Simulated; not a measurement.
# One shape, several levels: CH2Cl2 (dichloromethane)

Aim: a comparison of 6 runs (B3LYP/6-31G*, PBE-QIDH/aug-cc-pVDZ, PBE0/aug-cc-pVDZ, wB97M-V/aug-cc-pVDZ, wB97X/aug-cc-pVDZ, CCSD(T)/aug-cc-pVDZ) of CH2Cl2 (dichloromethane). 

Program for the calculation: unnamed code.

50 further runs of the same task are left out: 50 set aside as unsound or not needed.

**Experimental background.**

The compiled enthalpy of formation of gaseous CH₂Cl₂ from the elements at 298 K is −22.1 kcal/mol [1] or −95.40 kJ/mol [2], the former being about 3 kJ/mol less negative. The compiled value for 0 K is −88.5 kJ/mol [3], and should be compared with the other two only after thermal correction. Vaporisation of the pure liquid at 298.15 K takes 28.56 kJ/mol [2]. Atomization of the gas to C, 2 H and 2 Cl is put at 355 kcal/mol [15], a rounded figure that rests on an older heat of formation. A static atomization energy is larger than the measured enthalpy, because the molecule's zero-point energy of roughly 18 kcal/mol is only partly offset by thermal terms of a few kcal/mol.

Compiled electric dipole moments are 5.40 × 10⁻³⁰ C m [5], an older value, 5.34 × 10⁻³⁰ C m [6] and 1.60 D [7]; the last two agree on conversion. The compiled mean polarizability volume is 6.80 × 10⁻²⁴ cm³ [6]. The first ionisation energy is given as 11.32 eV [8], and gas-phase photoelectron spectroscopy places the Cl 2s level at 277.6 eV [12]. Resonant annihilation of positrons in the low-pressure gas gives a measured binding energy of 32 ± 4 meV for a positron attached to the neutral molecule [4].

For ³⁵Cl, the compiled quadrupole coupling components along the a, b and c inertial axes are −41.8, 2.6 and 39.2 MHz [13]. The b component is an old value, and later work gives a somewhat smaller one. These axes do not follow the C–Cl bonds, so a computed tensor has to be rotated into the inertial frame before comparison. An older coupling constant along the bond, from hyperfine structure in the microwave rotational spectrum of the gas, has a magnitude of 78.4 MHz [14]. This is exactly twice the c component, which suggests that it was derived from the same kind of data by assuming a field gradient symmetric about the bond, so it should not be taken as an independent check.

Compiled NMR parameters are a methylene ¹H shift of 5.3 ppm [11], a one-bond C–H coupling of 178.0 Hz [9] and a geminal H–H coupling of −7.5 Hz [10]. They most likely refer to the liquid or a solution rather than the gas, and so serve as general guides rather than fine tests of a calculation on the isolated molecule.

Sources

[1] a printed reference work, on standard thermodynamic properties of inorganic and organic compounds
[2] a printed reference work, on physical properties of chlorinated organic solvents
[3] a printed reference work, on enthalpies of formation of small atmospheric molecules
[4] "Effect of chlorination on positron binding to hydrocarbons: experiment and theory" (2021, arXiv:2104.05338)
[5] a printed reference work, on molecular polarisabilities and hyperpolarisabilities of small molecules
[6] a printed reference work, on molecular dipole moments, polarizabilities and electron affinities
[7] a printed reference work, on intermolecular forces, dipole moments and molecular polarizabilities
[8] a printed reference work, on gas-phase proton affinities and ionisation energies
[9] a printed reference work, on carbon-13 NMR shifts and coupling constants
[10] a printed reference work, on proton NMR spin systems and coupling constants
[11] a printed reference work, on proton NMR shifts, units and azeotrope tables
[12] a printed reference work, on core-electron binding energies of compounds by photoelectron spectroscopy
[13] a printed reference work, on nuclear quadrupole coupling constants in molecules
[14] a printed reference work, on nuclear quadrupole resonance coupling constants and chemical shifts
[15] a printed reference work, on atomization energies and formation heats of organic molecules

The runs below aren't set against these values.

## (1) The molecule

CH2Cl2 has 5 atoms, charge 0, and is taken as a singlet. As SMILES, `ClCCl`. The C2–Cl3 distance was set to 2.643 Å, away from the relaxed value. At this shape a bond of the SMILES string is far longer than usual.

Bond lengths: Cl1–C2 1.762 Å, C2–H4 1.086 Å, C2–H5 1.086 Å. Angles: Cl1–C2–H4 108.1°, Cl1–C2–H5 108.1°, H4–C2–H5 111.4°. A long bond or contact: C2–Cl3 2.643 Å.

## (2) A single-point energy at B3LYP/6-31G(d) (Cartesian functions) (run 1)

Contents of input.yaml:

```yaml
crystal:
  periodic: [false, false, false]
  atoms:
    - {symbol: Cl, position_ang: [1.817315, -1.022232, 0.789186]}
    - {symbol: C, position_ang: [0.085475, -0.766232, 0.586716]}
    - {symbol: Cl, position_ang: [-0.474220, 1.284450, -0.984760]}
    - {symbol: H, position_ang: [-0.338445, -1.660262, 0.139736]}
    - {symbol: H, position_ang: [-0.343845, -0.569962, 1.564436]}
basis:
  gaussian:
    orbitals: "6-31G*"
accuracy: high
hamiltonian:
  xc: {name: B3LYP}
output:
  orbitals: {seedname: orbitals}
```

Launch:

```sh
$ dft run input.yaml --threads 1 --pin off --max-ram 3480MiB --events-out events.jsonl --progress --plain --runs-dir runs
```

What it wrote:

```text
Warning: RAYON_NUM_THREADS=1 ignored (pool sized by the plan → 1); use --threads N
Functional definition: B3LYP
  name "B3LYP"
  parameter a0 = 0.2
  parameter ax = 0.72
  parameter ac = 0.81
  exchange = (1 - a0 - ax)*slater_x + ax*b88_x + a0*exact_x
  correlation = (1 - ac)*vwn_rpa_c + ac*lyp_c
1142 factors; integrals over basis functions are off by at most 7.5e-9 eV
mean field evaluation 1: about -26110.8916 eV, gradient 2.0e1 eV
mean field evaluation 2: about -26105.7227 eV, gradient 4.1e1 eV
mean field evaluation 4: about -26112.3754 eV, gradient 4.2e0 eV
mean field evaluation 8: about -26112.4810 eV, gradient 2.3e-1 eV
mean field evaluation 16: about -26112.4812 eV, gradient 1.9e-5 eV
mean field -26112.48116425 eV, -959.6159831107 hartree, gradient 3.9e-8 eV, S^2 0.000000; 0 other end points of the search recorded, 0 dependent functions left out
reference -26112.48119876 eV, -959.6159843788 hartree; 21, 21 occupied and 36, 36 virtual orbitals, 1142 factors
Total energy: -26112.48119876 eV, -959.6159843788 hartree
```

Wall time 3.6 s (1 thread of Arm Neoverse V2, shared host); peak memory 0.15 GiB.

## (3) A single-point energy at PBE-QIDH/aug-cc-pVDZ (run 2)

Contents of job.yaml:

```yaml
crystal:
  periodic: [false, false, false]
  atoms:
    - {symbol: Cl, position_ang: [1.817315, -1.022232, 0.789186]}
    - {symbol: C, position_ang: [0.085475, -0.766232, 0.586716]}
    - {symbol: Cl, position_ang: [-0.474220, 1.284450, -0.984760]}
    - {symbol: H, position_ang: [-0.338445, -1.660262, 0.139736]}
    - {symbol: H, position_ang: [-0.343845, -0.569962, 1.564436]}
basis:
  gaussian: {orbitals: aug-cc-pVDZ}
hamiltonian: {xc: {name: PBE-QIDH}}
output: {orbitals: {seedname: orbitals}}
correlation: {frozen_orbitals: {C: 1, Cl: 5, H: 0}}
accuracy: high
```

Launch:

```sh
$ dft run job.yaml --threads 1 --pin off --max-ram 3480MiB --events-out events.jsonl --progress --plain --runs-dir runs
```

What it wrote:

```text
Warning: RAYON_NUM_THREADS=1 ignored (pool sized by the plan → 1); use --threads N
Functional definition: PBE-QIDH
  name "PBE-QIDH"
  parameter a = 3^(-1/3)
  parameter c = 1/3
  exchange = (1 - a)*pbe_x + a*exact_x
  correlation = (1 - c)*pbe_c + c*(mp2_os + mp2_ss)
1916 factors; integrals over basis functions are off by at most 3.4e-9 eV
mean field evaluation 1: about -26091.2398 eV, gradient 1.7e1 eV
mean field evaluation 2: about -26091.2537 eV, gradient 1.7e1 eV
mean field evaluation 4: about -26092.5695 eV, gradient 3.2e0 eV
mean field evaluation 8: about -26092.6122 eV, gradient 3.2e-1 eV
mean field evaluation 16: about -26092.6133 eV, gradient 3.1e-4 eV
mean field -26092.61326291 eV, -958.8858512034 hartree, gradient 2.9e-8 eV, S^2 0.000000; 0 other end points of the search recorded, 0 dependent functions left out; unrestricted orbitals would lower it
11 core orbitals not correlated: weight in the atoms' cores, before any rotation towards them, 1.000 or more for the frozen orbitals, at most 0.000 for the correlated occupied ones
reference -26092.61326487 eV, -958.8858512754 hartree; 10, 10 occupied and 74, 74 virtual orbitals, 1916 factors
second order -14.39230571 eV of doubles, -0.00000000 eV of singles
Total energy: -26097.41070010 eV, -959.0621537685 hartree
```

Wall time 9.9 s (1 thread of Arm Neoverse V2, shared host); peak memory 0.29 GiB.

Runs 3 to 5 aren't shown in full; the table further down has their settings and results.

## (4) The energy at CCSD(T)/aug-cc-pVDZ (run 6)

Contents of in.yaml:

```yaml
crystal:
  periodic: [false, false, false]
  atoms:
    - {symbol: Cl, position_ang: [1.817315, -1.022232, 0.789186]}
    - {symbol: C, position_ang: [0.085475, -0.766232, 0.586716]}
    - {symbol: Cl, position_ang: [-0.474220, 1.284450, -0.984760]}
    - {symbol: H, position_ang: [-0.338445, -1.660262, 0.139736]}
    - {symbol: H, position_ang: [-0.343845, -0.569962, 1.564436]}
basis:
  gaussian: {orbitals: aug-cc-pVDZ}
correlation: {method: ccsd_t, frozen_orbitals: {C: 1, Cl: 5, H: 0}}
accuracy: high
scf: {omitted_lower_state_checks: [cluster_reference, increment]}
```

Launch:

```sh
$ dft run in.yaml --threads 1 --pin off --max-ram 3480MiB --events-out events.jsonl --progress --plain --runs-dir runs
```

What it wrote:

```text
Warning: RAYON_NUM_THREADS=1 ignored (pool sized by the plan → 1); use --threads N
[... 11 lines left out ...]
11 core orbitals not correlated: weight in the atoms' cores, before any rotation towards them, 1.000 or more for the frozen orbitals, at most 0.000 for the correlated occupied ones
[... 29 lines left out ...]
Total energy: -26080.85540086 eV, -958.4537577428 hartree
Checks for a lower state left out: cluster_reference, increment
```

Wall time 20 s (1 thread of Arm Neoverse V2, shared host); peak memory 0.55 GiB.

## (5) The series

| run | level | Cartesian functions | frozen core orbitals | energy (Eh) | HOMO energy (eV) | LUMO energy (eV) | HOMO–LUMO gap (eV) | wall time |
| --- | --- | --- | --- | --- | --- | --- | --- | --- |
| 1 | B3LYP/6-31G* (Cartesian functions) | yes | – | -959.615984 | -7.77 | -4.57 | 3.20 | 3.6 s |
| 2 | PBE-QIDH/aug-cc-pVDZ | no | 11 | -959.062154 | -10.36 | -2.81 | 7.55 | 9.9 s |
| 3 | PBE0/aug-cc-pVDZ | no | – | -959.281252 | -8.24 | -4.61 | 3.64 | 8.1 s |
| 4 | wB97M-V/aug-cc-pVDZ | no | – | -959.558989 | -10.55 | -2.62 | 7.93 | 61 s |
| 5 | wB97X/aug-cc-pVDZ | no | – | -959.606910 | -10.69 | -2.63 | 8.06 | 25 s |
| 6 | CCSD(T)/aug-cc-pVDZ | no | 11 | -958.453758 | – | – | – | 20 s |

## (6) Summary of results

```
                                           quantity          value
                                run 6: total energy  -958.45376 Eh
run 6: correlation energy (11 core orbitals frozen)     -517.6 mEh
                              run 6: (T) correction     -23.33 mEh
                               run 6: T1 diagnostic          0.028
```

In words: Over runs 1, 2, 3, 4, 5 the HOMO–LUMO gap runs from 3.20 eV (B3LYP/6-31G*) to 8.06 eV (wB97X/aug-cc-pVDZ). The two ends differ in method and basis. Totals of different functionals can't be ranked against each other. In runs 2, 6 the log says that unrestricted orbitals would lower the reference, so the values rest on an unstable closed-shell determinant (other closed-shell runs at this shape may share the fault). All runs together took 2.1 min, the longest 61 s.
